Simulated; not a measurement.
# PO radical: energies up the ladder

The task, for PO radical: energies up the ladder. Spin multiplicity 2.

Method: the levels named in each step.

**Measured values to compare with.**

Q: How long is the bond?
A: Ultraviolet spectroscopy gives an equilibrium length $r_e = 1.4759$ Å [6]. An older compiled distance is $147.4$ pm [5]. Another old value, $1.449$ Å [4], is too short: it disagrees with the rotational constant below, whereas $1.4759$ Å fits it.

Q: What is the rotational constant?
A: For $^{31}\mathrm{P}^{16}\mathrm{O}$ in its $X\,^2\Pi$ ground state, the compiled $B_e$ is $0.7337$ cm$^{-1}$ [1].

Q: How far is the ground state split?
A: The two components of $X\,^2\Pi$ lie $223.8$ cm$^{-1}$ apart, an old value read from the heads of electronic bands [8].

Q: How strongly does PO bind an electron?
A: Compiled electron affinities of the neutral radical are $1.092$ eV [3] and $1.11$ eV [2], the latter being the older value. Spin-orbit coupling lowers neutral PO by half the doublet splitting, so a calculation without it overestimates the affinity by roughly $0.01$ eV on this account.

Q: How strong is the bond?
A: The compiled bond energy is $141$ kcal/mol [7]. Zero-point vibration takes up roughly $2$ kcal/mol of the well depth, so a static calculation should give a larger figure than a dissociation energy counted from the lowest vibrational level.

Sources

[1] a printed reference work, on spectroscopic constants of diatomic molecules
[2] a printed reference work, on molecular dipole moments, polarizabilities and electron affinities
[3] a printed reference work, on electron affinities of atoms and small molecules
[4] a printed reference work, on dissociation energies and lengths of chemical bonds
[5] a printed reference work, on bond energies and lengths of gaseous monoxides
[6] a printed reference work, on gas-phase molecular structures of inorganic molecules
[7] a printed reference work, on lone pairs, electronegativity and diatomic bond energies
[8] a printed reference work, on spectroscopic constants of diatomic molecules

Compared below:

A printed reference work, data compilation reports, for the gas of OP: rotational constant 0.7337 cm⁻¹.

From Liu, Meijer, Perez-Rios, Phys. Chem. Chem. Phys. 22 (2020) 24191, for the gas of OP: dipole moment 1.88 D.

How close the calculation comes is told below.

### 1 Starting point

Bond lengths: O1–P2 1.455 Å.

Structure file:

```xyz
2

O     0.0000    0.0000    0.0000
P     0.0000    0.0000    1.4552
```

### 2 A rough first relaxation, PBE-D4/def2-SVPD

input.yaml

```yaml
crystal:
  periodic: [false, false, false]
  atoms:
    - { symbol: O, position_ang: [0.0, 0.0, 0.0] }
    - { symbol: P, position_ang: [0.0, 0.0, 1.45516] }
magnetization:
  spin_polarized: true
  initial_magnetization: 1
basis:
  gaussian: { orbitals: def2-SVPD }
hamiltonian:
  xc: pbe
  dispersion: d4
relax:
  f_tol: 0.03
  max_steps: 200
```

Run with:

```sh
dft run input.yaml --threads 2 --pin off --max-ram 5120MiB --backend cpu --events-out ev --progress --plain --runs-dir out
```

The program printed, shortened:

```text
Warning: RAYON_NUM_THREADS=2 ignored (pool sized by the plan → 2); use --threads N
[...]
Functional definition: PBE
[...]
418 factors; their error is unknown
[...]
mean field -11323.85776567 eV, -416.1440973020 hartree, gradient 1.2e-5 eV, S^2 0.752562; 1 other end points of the search recorded, 0 dependent functions left out
[...]
reference -11323.85779635 eV, -416.1440984292 hartree; 12, 11 occupied and 35, 36 virtual orbitals, 418 factors
relax step   1: F+E_penalty+E_count = -11323.87697402 eV  Δ(F+E_penalty+E_count) = +0.000e0 eV  max|allowed force component| = 4.132e0 eV/Å  Δτ_max = 0.0000 Å  (48 SCF iters, accepted)
[...]
relax step   4: F+E_penalty+E_count = -11324.00246048 eV  Δ(F+E_penalty+E_count) = -4.854e-4 eV  max|allowed force component| = 3.653e-2 eV/Å  Δτ_max = 0.0025 Å  (31 SCF iters, accepted)
[...]
relax step   5: F+E_penalty+E_count = -11324.00247317 eV  Δ(F+E_penalty+E_count) = -1.270e-5 eV  max|allowed force component| = 1.562e-4 eV/Å  Δτ_max = 0.0003 Å  (22 SCF iters, accepted)
418 factors; their error is unknown
[...]
mean field -11323.98329786 eV, -416.1487105249 hartree, gradient 3.3e-5 eV, S^2 0.752651; 2 other end points of the search recorded, 0 dependent functions left out
[...]
reference -11323.98332874 eV, -416.1487116596 hartree; 12, 11 occupied and 35, 36 virtual orbitals, 418 factors
Total energy: -11324.00250405 eV, -416.1494163392 hartree
Atom 0 at    -0.000000     0.000000    -0.032370 Å, force    -0.000000     0.000000     0.000156 eV/Å
Atom 1 at     0.000000    -0.000000     1.487530 Å, force     0.000000    -0.000000    -0.000156 eV/Å
Dipole moment:     0.000000    -0.000000     0.407967 e Å
```

Wall time 7.8 s (2 threads of Intel Xeon at 2.50GHz (Skylake/Cascade Lake), shared host); peak memory 0.1 GiB.

Step by step:

| step | E - E(step 1) (eV) | largest force component (eV/Å) |
| --- | --- | --- |
| 1 | 0.0000 | 4.1315 |
| 2 | -0.0931 | 1.9731 |
| 3 | -0.1250 | 0.2310 |
| 4 | -0.1255 | 0.0365 |
| 5 | -0.1255 | 0.0002 |

Step 1 is the start.

Before: Bond lengths: O1–P2 1.455 Å.

After: Bond lengths: O1–P2 1.520 Å.

### 3 Relaxation, PBE0-D4/def2-TZVPPD

input.yaml

```yaml
crystal:
  periodic: [false, false, false]
  atoms:
    - { symbol: O, position_ang: [0.0, 0.0, -0.03237009] }
    - { symbol: P, position_ang: [0.0, 0.0, 1.48753009] }
magnetization:
  spin_polarized: true
  initial_magnetization: 1
basis:
  gaussian: { orbitals: def2-TZVPPD.json }
hamiltonian:
  xc: pbe0
  dispersion: d4
relax:
  f_tol: 0.002
  max_steps: 150
```

Run with:

```sh
dft run input.yaml --threads 2 --pin off --max-ram 5120MiB --backend cpu --events-out ev --progress --plain --runs-dir out
```

The program printed, shortened:

```text
Warning: RAYON_NUM_THREADS=2 ignored (pool sized by the plan → 2); use --threads N
[...]
Functional definition: PBE0
[...]
524 factors; their error is unknown
[...]
mean field -11330.09245445 eV, -416.3732178886 hartree, gradient 2.1e-5 eV, S^2 0.756123; 0 other end points of the search recorded, 0 dependent functions left out
[...]
reference -11330.09248063 eV, -416.3732188507 hartree; 12, 11 occupied and 76, 77 virtual orbitals, 524 factors
[...]
reference -11330.15539001 eV, -416.3755307276 hartree; 12, 11 occupied and 76, 77 virtual orbitals, 524 factors
Total energy: -11330.17109028 eV, -416.3761077021 hartree
Atom 0 at     0.000000    -0.000000    -0.009219 Å, force    -0.000000     0.000000     0.000118 eV/Å
Atom 1 at    -0.000000     0.000000     1.464379 Å, force     0.000000    -0.000000    -0.000118 eV/Å
Dipole moment:    -0.000000     0.000000     0.411645 e Å
```

Wall time 21 s (2 threads of Intel Xeon at 2.50GHz (Skylake/Cascade Lake), shared host); peak memory 0.15 GiB.

Relaxation path:

```
step  E - E(step 1) (eV)  largest force component (eV/Å)
   1              0.0000                          2.5984
   2             -0.0470                          1.3689
   3             -0.0627                          0.1570
   4             -0.0629                          0.0625
   5             -0.0629                          0.0001
```

Step 1 is the start.

Before: Bond lengths: O1–P2 1.520 Å.

After: Bond lengths: O1–P2 1.474 Å.

### 4 Frequencies, PBE0-D4/def2-TZVPPD

input.yaml

```yaml
crystal:
  periodic: [false, false, false]
  atoms:
    - { symbol: O, position_ang: [0.0, 0.0, -0.00921871] }
    - { symbol: P, position_ang: [0.0, 0.0, 1.46437871] }
magnetization:
  spin_polarized: true
  initial_magnetization: 1
basis:
  gaussian: { orbitals: def2-TZVPPD.json }
hamiltonian:
  xc: pbe0
  dispersion: d4
phonons: {}
```

Run with:

```sh
dft run input.yaml --threads 2 --pin off --max-ram 5120MiB --backend cpu --events-out ev --progress --plain --runs-dir out
```

The program printed, shortened:

```text
Warning: RAYON_NUM_THREADS=2 ignored (pool sized by the plan → 2); use --threads N
[...]
[... 1 set-up line as earlier in the session ...]
[...]
524 factors; their error is unknown
[...]
mean field -11330.15536429 eV, -416.3755297825 hartree, gradient 4.3e-5 eV, S^2 0.755964; 0 other end points of the search recorded, 0 dependent functions left out
[...]
reference -11330.15539001 eV, -416.3755307276 hartree; 12, 11 occupied and 76, 77 virtual orbitals, 524 factors
[...]
reference -11330.15518789 eV, -416.3755233000 hartree; 12, 11 occupied and 76, 77 virtual orbitals, 524 factors
Total energy: -11330.17109028 eV, -416.3761077021 hartree
Atom 0 at     0.000000     0.000000    -0.009219 Å, force    -0.000000    -0.000000     0.000140 eV/Å
Atom 1 at     0.000000     0.000000     1.464379 Å, force     0.000000     0.000000    -0.000140 eV/Å
Dipole moment:    -0.000000     0.000000     0.411645 e Å
Vibrations: 1286.11 cm⁻¹, zero-point energy 0.079728 eV
```

Wall time 33 s (2 threads of Intel Xeon at 2.50GHz (Skylake/Cascade Lake), shared host); peak memory 0.14 GiB.

Harmonic frequencies (cm⁻¹; negative: imaginary): 1286.

### 5 Single point, PBE-D4/def2-TZVPPD

input.yaml: that of step 4 with these lines changed.

```diff
@@ -11,4 +11,3 @@
 hamiltonian:
-  xc: pbe0
+  xc: pbe
   dispersion: d4
-phonons: {}
```

Run with:

```sh
dft run input.yaml --threads 2 --pin off --max-ram 5120MiB --backend cpu --events-out ev --progress --plain --runs-dir out
```

The program printed, shortened:

```text
Warning: RAYON_NUM_THREADS=2 ignored (pool sized by the plan → 2); use --threads N
[...]
[... 1 set-up line as earlier in the session ...]
[...]
500 factors; their error is unknown
[...]
mean field -11329.67529984 eV, -416.3578877393 hartree, gradient 2.7e-5 eV, S^2 0.753372; 3 other end points of the search recorded, 0 dependent functions left out
reference -11329.67533461 eV, -416.3578890170 hartree; 12, 11 occupied and 76, 77 virtual orbitals, 500 factors
Total energy: -11329.69453364 eV, -416.3585945685 hartree
```

Run time: 4.2 s. Hardware: 2 threads of Intel Xeon at 2.50GHz (Skylake/Cascade Lake), shared host; peak memory 0.12 GiB.

### 6 Single point, r2SCAN-D4/def2-TZVPPD

input.yaml: that of step 5 with these lines changed.

```diff
@@ -11,3 +11,3 @@
 hamiltonian:
-  xc: pbe
+  xc: r2scan
   dispersion: d4
```

Run with:

```sh
dft run input.yaml --threads 2 --pin off --max-ram 5120MiB --backend cpu --events-out ev --progress --plain --runs-dir out
```

The program printed, shortened:

```text
Warning: RAYON_NUM_THREADS=2 ignored (pool sized by the plan → 2); use --threads N
[...]
Functional definition: r2SCAN
[...]
500 factors; their error is unknown
[...]
mean field -11334.18852962 eV, -416.5237458745 hartree, gradient 8.9e-5 eV, S^2 0.757422; 1 other end points of the search recorded, 0 dependent functions left out
reference -11334.18854304 eV, -416.5237463677 hartree; 12, 11 occupied and 76, 77 virtual orbitals, 500 factors
Total energy: -11334.19251858 eV, -416.5238924660 hartree
```

Wall time 6.4 s (2 threads of Intel Xeon at 2.50GHz (Skylake/Cascade Lake), shared host); peak memory 0.15 GiB.

### 7 Single point, B3LYP-D4/def2-TZVPPD

input.yaml: that of step 6 with these lines changed.

```diff
@@ -11,3 +11,3 @@
 hamiltonian:
-  xc: r2scan
+  xc: { name: B3LYP }
   dispersion: d4
```

Run with:

```sh
dft run input.yaml --threads 2 --pin off --max-ram 5120MiB --backend cpu --events-out ev --progress --plain --runs-dir out
```

The program printed, shortened:

```text
Warning: RAYON_NUM_THREADS=2 ignored (pool sized by the plan → 2); use --threads N
[...]
Functional definition: B3LYP
[...]
519 factors; their error is unknown
[...]
mean field -11336.45893537 eV, -416.6071817469 hartree, gradient 3.8e-5 eV, S^2 0.754626; 0 other end points of the search recorded, 0 dependent functions left out
reference -11336.45912095 eV, -416.6071885668 hartree; 12, 11 occupied and 76, 77 virtual orbitals, 519 factors
Total energy: -11336.49089897 eV, -416.6083563875 hartree
```

Wall time 3.5 s (2 threads of Intel Xeon at 2.50GHz (Skylake/Cascade Lake), shared host); peak memory 0.13 GiB.

### 8 Single point, wB97M-V/def2-TZVPPD

input.yaml: that of step 7 with these lines changed.

```diff
@@ -11,3 +11,2 @@
 hamiltonian:
-  xc: { name: B3LYP }
-  dispersion: d4
+  xc: { name: wB97M-V }
```

Run with:

```sh
dft run input.yaml --threads 2 --pin off --max-ram 5120MiB --backend cpu --events-out ev --progress --plain --runs-dir out
```

The program printed, shortened:

```text
Warning: RAYON_NUM_THREADS=2 ignored (pool sized by the plan → 2); use --threads N
[...]
Functional definition: wB97M-V
[...]
  gx(w, u) = 1 - cx + cx01*u + cx10*w
  gss(w, u) = css00 + css04*u^4 + css10*w + css20*w^2 + css43*w^4*u^3
  gos(w, u) = cos00 + cos10*w + (cos20 + cos21*u)*w^2 + (cos60 + cos61*u)*w^6
[...]
      + integral(e_c_pw_mod_opposite_spin*gos(b97_w_opposite, b97_u_opposite)) + vv10(b, c)
509 factors; their error is unknown
122 factors; integrals over basis functions are off by at most 1.0e-4 eV
[...]
mean field -11334.95837287 eV, -416.5520370923 hartree, gradient 5.7e-5 eV, S^2 0.752523; 0 other end points of the search recorded, 0 dependent functions left out
reference -11334.95841405 eV, -416.5520386057 hartree; 12, 11 occupied and 76, 77 virtual orbitals, 509 factors
Total energy: -11334.95841405 eV, -416.5520386057 hartree
```

Run time: 8.2 s. Hardware: 2 threads of Intel Xeon at 2.50GHz (Skylake/Cascade Lake), shared host; peak memory 0.2 GiB.

### 9 Single point, B2PLYP/def2-TZVPPD

input.yaml: that of step 8 with these lines changed.

```diff
@@ -11,2 +11,2 @@
 hamiltonian:
-  xc: { name: wB97M-V }
+  xc: { name: B2PLYP }
```

Run with:

```sh
dft run input.yaml --threads 2 --pin off --max-ram 5120MiB --backend cpu --events-out ev --progress --plain --runs-dir out
```

The program printed, shortened:

```text
Warning: RAYON_NUM_THREADS=2 ignored (pool sized by the plan → 2); use --threads N
[...]
Functional definition: B2PLYP
[...]
534 factors; integrals over basis functions are off by at most 1.6e-3 eV
[...]
mean field -11328.21529655 eV, -416.3042336082 hartree, gradient 3.6e-6 eV, S^2 0.760046; 0 other end points of the search recorded, 0 dependent functions left out
6 core orbitals not correlated: weight in the atoms' cores, before any rotation towards them, 1.000 or more for the frozen orbitals, at most 0.000 for the correlated occupied ones
reference -11328.21541265 eV, -416.3042378747 hartree; 6, 5 occupied and 76, 77 virtual orbitals, 534 factors
second order -12.19616012 eV of doubles, -0.00000000 eV of singles
Total energy: -11331.50837588 eV, -416.4252520414 hartree
```

Wall time 4.4 s (2 threads of Intel Xeon at 2.50GHz (Skylake/Cascade Lake), shared host); peak memory 0.14 GiB.

### 10 Single point, LDA/def2-TZVPPD

input.yaml: that of step 9 with these lines changed.

```diff
@@ -11,2 +11,2 @@
 hamiltonian:
-  xc: { name: B2PLYP }
+  xc: lda
```

Run with:

```sh
dft run input.yaml --threads 2 --pin off --max-ram 5120MiB --backend cpu --events-out ev --progress --plain --runs-dir out
```

The program printed, shortened:

```text
Warning: RAYON_NUM_THREADS=2 ignored (pool sized by the plan → 2); use --threads N
[...]
Functional definition: SPW92
[...]
500 factors; their error is unknown
[...]
mean field -11287.15692490 eV, -414.7953662804 hartree, gradient 1.3e-5 eV, S^2 0.751425; 2 other end points of the search recorded, 0 dependent functions left out
reference -11287.15695742 eV, -414.7953674755 hartree; 12, 11 occupied and 76, 77 virtual orbitals, 500 factors
Total energy: -11287.15695742 eV, -414.7953674755 hartree
```

Wall time 2.8 s (2 threads of Intel Xeon at 2.50GHz (Skylake/Cascade Lake), shared host); peak memory 0.12 GiB.

### 11 Single point, PBE0-D4/def2-SVPD

input.yaml: that of step 10 with these lines changed.

```diff
@@ -9,4 +9,5 @@
 basis:
-  gaussian: { orbitals: def2-TZVPPD.json }
+  gaussian: { orbitals: def2-SVPD }
 hamiltonian:
-  xc: lda
+  xc: pbe0
+  dispersion: d4
```

Run with:

```sh
dft run input.yaml --threads 2 --pin off --max-ram 5120MiB --backend cpu --events-out ev --progress --plain --runs-dir out
```

The program printed, shortened:

```text
Warning: RAYON_NUM_THREADS=2 ignored (pool sized by the plan → 2); use --threads N
[...]
[... 1 set-up line as earlier in the session ...]
[...]
436 factors; integrals over basis functions are off by at most 4.5e-4 eV
[...]
mean field -11324.39505343 eV, -416.1638422629 hartree, gradient 1.4e-5 eV, S^2 0.754877; 0 other end points of the search recorded, 0 dependent functions left out
reference -11324.39507660 eV, -416.1638431144 hartree; 12, 11 occupied and 35, 36 virtual orbitals, 436 factors
Total energy: -11324.41077687 eV, -416.1644200888 hartree
```

It took 2.6 s on 2 threads of Intel Xeon at 2.50GHz (Skylake/Cascade Lake), shared host; peak memory 0.1 GiB.

### 12 Single point, PBE-D4/def2-SVPD

input.yaml: that of step 11 with these lines changed.

```diff
@@ -11,3 +11,3 @@
 hamiltonian:
-  xc: pbe0
+  xc: pbe
   dispersion: d4
```

Run with:

```sh
dft run input.yaml --threads 2 --pin off --max-ram 5120MiB --backend cpu --events-out ev --progress --plain --runs-dir out
```

The program printed, shortened:

```text
Warning: RAYON_NUM_THREADS=2 ignored (pool sized by the plan → 2); use --threads N
[...]
[... 1 set-up line as earlier in the session ...]
[...]
418 factors; their error is unknown
[...]
mean field -11323.92141955 eV, -416.1464365390 hartree, gradient 1.6e-5 eV, S^2 0.752585; 1 other end points of the search recorded, 0 dependent functions left out
reference -11323.92145029 eV, -416.1464376685 hartree; 12, 11 occupied and 35, 36 virtual orbitals, 418 factors
Total energy: -11323.94064932 eV, -416.1471432199 hartree
```

It took 2.5 s on 2 threads of Intel Xeon at 2.50GHz (Skylake/Cascade Lake), shared host; peak memory 0.094 GiB.

### 13 Single point, CCSD(T)/def2-TZVPPD

input.yaml: that of step 12 with these lines changed.

```diff
@@ -9,5 +9,6 @@
 basis:
-  gaussian: { orbitals: def2-SVPD }
-hamiltonian:
-  xc: pbe
-  dispersion: d4
+  gaussian: { orbitals: def2-TZVPPD.json }
+correlation:
+  method: ccsd_t
+scf:
+  omitted_lower_state_checks: [cluster_reference]
```

Run with:

```sh
dft run input.yaml --threads 2 --pin off --max-ram 5120MiB --backend cpu --events-out ev --progress --plain --runs-dir out
```

The program printed, shortened:

```text
Warning: RAYON_NUM_THREADS=2 ignored (pool sized by the plan → 2); use --threads N
[...]
Functional definition: HF
[...]
534 factors; integrals over basis functions are off by at most 1.6e-3 eV
[...]
mean field -11309.69664338 eV, -415.6236856564 hartree, gradient 1.8e-6 eV, S^2 0.772240; 4 other end points of the search recorded, 0 dependent functions left out
6 core orbitals not correlated: weight in the atoms' cores, before any rotation towards them, 1.000 or more for the frozen orbitals, at most 0.000 for the correlated occupied ones
reference -11309.69664338 eV, -415.6236856564 hartree; 6, 5 occupied and 76, 77 virtual orbitals, 534 factors
second order -9.68846876 eV of doubles, -0.00000000 eV of singles
cycle   1  -9.40793509 eV  change    2.8e-1 eV  update   1.2e-1
[...]
cycle  12  -9.90206255 eV  change   -4.6e-6 eV  update   7.6e-6
perturbative correction -0.51220490 eV, -0.0188231828 hartree
Total energy: -11320.11091082 eV, -416.0064029260 hartree
Checks for a lower state left out: cluster_reference
```

Wall time 11 s (2 threads of Intel Xeon at 2.50GHz (Skylake/Cascade Lake), shared host); peak memory 0.35 GiB.

### 14 Single point, CCSD(T)/def2-QZVPPD

input.yaml: that of step 13 with these lines changed.

```diff
@@ -9,3 +9,3 @@
 basis:
-  gaussian: { orbitals: def2-TZVPPD.json }
+  gaussian: { orbitals: def2-QZVPPD.json }
 correlation:
```

Run with:

```sh
dft run input.yaml --threads 2 --pin off --max-ram 5120MiB --backend cpu --events-out ev --progress --plain --runs-dir out
```

The program printed, shortened:

```text
Warning: RAYON_NUM_THREADS=2 ignored (pool sized by the plan → 2); use --threads N
[...]
[... 1 set-up line as earlier in the session ...]
[...]
855 factors; integrals over basis functions are off by at most 8.9e-4 eV
[...]
mean field -11310.05812604 eV, -415.6369698991 hartree, gradient 1.3e-6 eV, S^2 0.772681; 4 other end points of the search recorded, 0 dependent functions left out
6 core orbitals not correlated: weight in the atoms' cores, before any rotation towards them, 1.000 or more for the frozen orbitals, at most 0.000 for the correlated occupied ones
reference -11310.05812604 eV, -415.6369698991 hartree; 6, 5 occupied and 130, 131 virtual orbitals, 855 factors
second order -10.41334265 eV of doubles, -0.00000000 eV of singles
cycle   1  -10.01938110 eV  change    3.9e-1 eV  update   1.1e-1
[...]
cycle  12  -10.51518685 eV  change   -4.3e-6 eV  update   7.6e-6
perturbative correction -0.56545701 eV, -0.0207801618 hartree
Total energy: -11321.13876990 eV, -416.0441760503 hartree
Checks for a lower state left out: cluster_reference
```

Run time: 36 s. Hardware: 2 threads of Intel Xeon at 2.50GHz (Skylake/Cascade Lake), shared host; peak memory 1.2 GiB.

### 15 Extrapolation to the basis-set limit

CCSD(T)/CBS estimate, frozen core: CCSD(T) correlation extrapolated, from def2-TZVPPD and def2-QZVPPD: mean field -11310.1079 eV, total -11321.6822 eV. The exponents are 7.88 (mean field) and 2.97 (correlation).

### 16 The anion of multiplicity 1 at the same geometry, PBE0-D4/def2-TZVPPD

input.yaml

```yaml
crystal:
  periodic: [false, false, false]
  atoms:
    - { symbol: O, position_ang: [0.0, 0.0, -0.00921871] }
    - { symbol: P, position_ang: [0.0, 0.0, 1.46437871] }
total_charge: -1
basis:
  gaussian: { orbitals: def2-TZVPPD.json }
hamiltonian:
  xc: pbe0
  dispersion: d4
```

Run with:

```sh
dft run input.yaml --threads 2 --pin off --max-ram 5120MiB --backend cpu --events-out ev --progress --plain --runs-dir out
```

The program printed, shortened:

```text
Warning: RAYON_NUM_THREADS=2 ignored (pool sized by the plan → 2); use --threads N
[...]
[... 1 set-up line as earlier in the session ...]
[...]
524 factors; their error is unknown
[...]
mean field -11330.07848885 eV, -416.3727046622 hartree, gradient 5.1e-5 eV, S^2 0.000000; 0 other end points of the search recorded, 0 dependent functions left out
reference -11330.07850953 eV, -416.3727054222 hartree; 12, 12 occupied and 76, 76 virtual orbitals, 524 factors
Total energy: -11330.09994112 eV, -416.3734930187 hartree
```

It took 1.9 s on 2 threads of Intel Xeon at 2.50GHz (Skylake/Cascade Lake), shared host; peak memory 0.12 GiB.

[end of part 1 of 2]
